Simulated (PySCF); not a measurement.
**CHCl3 (chloroform): levels of theory compared**

We compute a comparison of 5 runs (BLYP/6-311+G**, PBE/6-311+G**, SVWN5/6-311+G**, revPBE/6-311+G**, CCSD(T)/6-311+G**) of CHCl3 (chloroform). The job is set up through a Python script.

The results are computed with PySCF 2.14.0.

1 further run of the same task is left out (set aside as unsound or not needed).

**What is known from experiment.**

The thermochemistry is the firmest part of the record. Reference works give the standard enthalpy of formation of the gas at 298 K as −102.9 kJ/mol [3] and −103.1 kJ/mol [5], and the latter figure also appears in a third compilation [4]. The evaluated value at 0 K is −98.0 kJ/mol [3]. Complete atomisation of the gaseous molecule takes 334 kcal/mol, a figure derived from the heat of formation [16].

The compiled dipole moments are 3.47 × 10⁻³⁰ C m [7], 3.40 × 10⁻³⁰ C m [8] and 1.01 D [9], which agree to about 3%. For the first ionisation energy, reference works list 11.37 eV [2] and 11.42 ± 0.03 eV [1]. The compiled Cl–C–Cl angle is 111.3° [10].

The compiled polarisability volumes are 8.2 × 10⁻³⁰ m³ [14] and 8.50 × 10⁻²⁴ cm³ [8], or 8.2 and 8.5 Å³. Rayleigh scattering at 632.8 nm gives a polarisability anisotropy, parallel minus perpendicular, of −2.98 × 10⁻⁴⁰ C² m² J⁻¹ [7]. This is an optical-frequency quantity and is best compared with a response calculated at the same wavelength.

Gas-phase photoelectron spectroscopy places the Cl 2s level at 277.7 eV [15]. Resonant annihilation of positrons in the low-pressure gas shows that the neutral molecule binds a positron by 37 ± 3 meV; this comes from an analysis of the measured annihilation spectrum, whose data include a small correction to earlier ones [6].

The compiled C–H dissociation energy, 96 kcal/mol [11], is slightly above the usual value of about 94 kcal/mol. Zero-point motion matters for both bond-breaking energies. A static calculation omits it and so gives a larger result than the true 0 K energy, by roughly 12 kcal/mol for atomisation and 8 kcal/mol for loss of hydrogen. Thermal terms offset part of this at room temperature.

An older value of the ³⁵Cl quadrupole coupling, from microwave hyperfine structure, is 80.9 MHz in magnitude [17]. An older microwave C–Cl length of 0.1767 nm [18] is slightly longer than later determinations give.

The remaining values are doubtful as benchmarks for the free molecule. The C–H length of 0.1073 nm from the same microwave compilation [18] is short against the usual length of about 0.11 nm. The compiled proton shifts, 7.2 ppm [12] and 7.27 ppm relative to tetramethylsilane [13], match the familiar shift of chloroform in solution. They probably belong to the condensed phase, where interactions with neighbouring molecules alter the shielding.

Sources

[1] a printed reference work, on ionization potentials of molecular species
[2] a printed reference work, on gas-phase proton affinities and ionisation energies
[3] a printed reference work, on atmospheric reaction rates and gas-phase formation enthalpies
[4] a printed reference work, on thermochemistry of gases and solids in plasma processing
[5] a printed reference work, on standard enthalpies of formation and entropies
[6] "Effect of chlorination on positron binding to hydrocarbons: experiment and theory" (2021, arXiv:2104.05338)
[7] a printed reference work, on molecular polarisabilities and hyperpolarisabilities of small molecules
[8] a printed reference work, on molecular dipole moments, polarizabilities and electron affinities
[9] a printed reference work, on solvent effects in anion coordination chemistry
[10] a printed reference work, on bond angles and electron pair repulsion in molecules
[11] a printed reference work, on bond dissociation energies of gaseous molecules
[12] a printed reference work, on proton NMR shifts, units and azeotrope tables
[13] a printed reference work, on proton NMR chemical shifts and substituent effects
[14] a printed reference work, on induced dipole interactions and molecular polarizabilities
[15] a printed reference work, on core-electron binding energies of compounds by photoelectron spectroscopy
[16] a printed reference work, on atomization energies and formation heats of organic molecules
[17] a printed reference work, on nuclear quadrupole resonance coupling constants and chemical shifts
[18] a printed reference work, on microwave rotational spectra and molecular bond lengths

The runs below aren't set against these values.

### Step 1. The molecule

The species is CHCl3 (5 atoms), meant as a singlet with charge 0. SMILES: `ClC(Cl)Cl`. The C2–Cl4 distance was set to 3.185 Å, away from the relaxed value. At this shape a bond of the SMILES string is far longer than usual.

Bond lengths: Cl1–C2 1.769 Å, C2–Cl3 1.770 Å, C2–H5 1.092 Å. Angles: Cl1–C2–Cl3 110.2°, Cl1–C2–H5 108.8°, Cl3–C2–H5 108.7°.

### Step 2. The energy at BLYP/6-311+G(d,p) (run 1)

Contents of run.py:

```python
from pyscf import gto, dft

mol = gto.M(
    atom='''
Cl   0.320310   0.677946   2.507752
C    1.057410   0.398806   0.923942
Cl   2.225870  -0.926714   1.018992
Cl  -1.189720  -0.268830  -1.232630
H    1.581000   1.305706   0.615812
''',
    charge=0,
    max_memory=1860,
    verbose=3,
    basis='6-311+g**',
)

mf = dft.RKS(mol, xc='blyp')
mf.grids.level = 5
mf.conv_tol = 1e-10
mf.kernel()
if not mf.converged:
    mf = mf.newton().run(mf.mo_coeff, mf.mo_occ)

etot = mf.e_tot
print('Final energy', etot)
```

Command:

```sh
$ OMP_NUM_THREADS=1 python run.py
```

Standard output:

```text
converged SCF energy = -1419.22508024922
Final energy -1419.2250802492226
```

It took 35 s on 1 thread of Arm Neoverse V1, shared host; peak memory 0.65 GiB.

### Step 3. A single-point energy at PBE/6-311+G(d,p) (run 2)

Contents of run.py:

```python
from pyscf import gto, dft

system = gto.M(
    atom='''
Cl     0.605298     1.281132     4.738964
C      1.998215     0.753634     1.745997
Cl     4.206285    -1.751236     1.925616
Cl    -2.248245    -0.508015    -2.329333
H      2.987657     2.467427     1.163716
''',
    unit='bohr',
    basis='6-311+g**',
    verbose=3,
    max_memory=1860,
)

mf = dft.RKS(system, xc='pbe')
mf.grids.level = 5
mf.conv_tol = 1e-10
mf.kernel()
if not mf.converged:
    mf = mf.newton().run(mf.mo_coeff, mf.mo_occ)

energy = mf.e_tot
print('E = %.10f Eh' % energy)
```

Command:

```sh
$ OMP_NUM_THREADS=1 python run.py
```

Standard output:

```text
converged SCF energy = -1418.62531590461
E = -1418.6253159046 Eh
```

Wall time 33 s (1 thread of Arm Neoverse V1, shared host); peak memory 0.65 GiB.

### Step 4. A single-point energy at SVWN5/6-311+G(d,p) (run 3)

Contents of job.py:

```python
from pyscf import gto, dft

mol = gto.M(
    atom='''
Cl       0.320310       0.677946       2.507752
C        1.057410       0.398806       0.923942
Cl       2.225870      -0.926714       1.018992
Cl      -1.189720      -0.268830      -1.232630
H        1.581000       1.305706       0.615812
''',
    charge=0,
    verbose=4,
    basis='6-311+g**',
    spin=0,
    max_memory=1860,
)

mf = dft.RKS(mol)
mf.xc = 'svwn'
mf.conv_tol = 1e-10
mf.grids.level = 5
mf.kernel()
if not mf.converged:
    mf = mf.newton().run(mf.mo_coeff, mf.mo_occ)

e_tot = mf.e_tot
print('E(%s) = %.9f' % ('SVWN5', e_tot))
```

Command:

```sh
$ OMP_NUM_THREADS=1 python job.py
```

Standard output:

```text
PySCF version 2.14.0

[... 58 lines left out ...]
WARN: HOMO -0.20660769339626 == LUMO -0.206268129519983
[... 38 lines left out ...]
converged SCF energy = -1414.43861368722
E(SVWN5) = -1414.438613687
```

Run time: 23 s. Hardware: 1 thread of Arm Neoverse V1, shared host; peak memory 0.44 GiB.

Run 4 isn't shown in full; the table further down has it.

### Step 5. A single-point energy at CCSD(T)/6-311+G(d,p) (run 5)

Contents of geometry.xyz:

```xyz
5

Cl     0.320310     0.677946     2.507752
C      1.057410     0.398806     0.923942
Cl     2.225870    -0.926714     1.018992
Cl    -1.189720    -0.268830    -1.232630
H      1.581000     1.305706     0.615812
```

Contents of input.py:

```python
from pyscf import gto, scf, cc

mol = gto.M(
    atom='geometry.xyz',
    charge=0,
    spin=0,
    basis='6-311+g**',
    max_memory=1860,
    verbose=3,
)

mf = scf.RHF(mol)
mf.conv_tol = 1e-10
mf.kernel()
if not mf.converged:
    mf = mf.newton().run(mf.mo_coeff, mf.mo_occ)

mycc = cc.CCSD(mf, frozen=16)
mycc.kernel()
e_t = mycc.ccsd_t()
e_final = mycc.e_tot + e_t
print('E(%s) = %.9f' % ('CCSD(T)', e_final))
```

Command:

```sh
$ OMP_NUM_THREADS=1 python input.py
```

Standard output:

```text
converged SCF energy = -1416.79944849806
E(CCSD) = -1417.434593870638  E_corr = -0.6351453725774909
CCSD(T) correction = -0.0460712876973009
E(CCSD(T)) = -1417.480665158
```

It took 2.4 min on 1 thread of Arm Neoverse V1, shared host; peak memory 0.91 GiB.

### Step 6. The series

```tsv
run	level	integration grid	frozen core orbitals	energy (Eh)	dipole moment (D) of the reference	HOMO energy (eV)	LUMO energy (eV)	wall time
1	BLYP/6-311+G**	5	–	-1419.225080	5.46	-6.39	-6.14	35 s
2	PBE/6-311+G**	5	–	-1418.625316	5.50	-6.52	-6.28	33 s
3	SVWN5/6-311+G**	5	–	-1414.438614	5.54	-6.64	-6.42	23 s
4	revPBE/6-311+G**	5	–	-1418.977780	5.50	-6.46	-6.22	49 s
5	CCSD(T)/6-311+G**	–	16	-1417.480665	7.84	-9.82	-3.01	2.4 min
```

### Step 7. Summary of results

| quantity | value |
| --- | --- |
| run 5: total energy | -1417.48067 Eh |
| run 5: dipole moment (Hartree–Fock density) | 7.84 D |
| run 5: HOMO energy (Hartree–Fock orbitals) | -9.82 eV |
| run 5: LUMO energy (Hartree–Fock orbitals) | -3.01 eV |
| run 5: HOMO–LUMO gap (Hartree–Fock orbitals) | 6.81 eV |
| run 5: correlation energy (16 core orbitals frozen) | -681.2 mEh |
| run 5: (T) correction | -46.07 mEh |
| run 5: T1 diagnostic | 0.053 |

**Reading.** Over runs 1, 2, 3, 4 the dipole moment (its size) runs from 5.46 D (BLYP/6-311+G**) to 5.54 D (SVWN5/6-311+G**). Over runs 1, 2, 3, 4 the HOMO–LUMO gap runs from 0.22 eV (SVWN5/6-311+G**) to 0.26 eV (BLYP/6-311+G**). Totals of different functionals can't be ranked against each other. In run 5 the T1 diagnostic is large, so a single reference may not serve. In runs 1, 2, 3, 4, 5 a closed-shell determinant meets a far-stretched bond, which it describes badly. All runs together took 4.7 min, the longest 2.4 min.
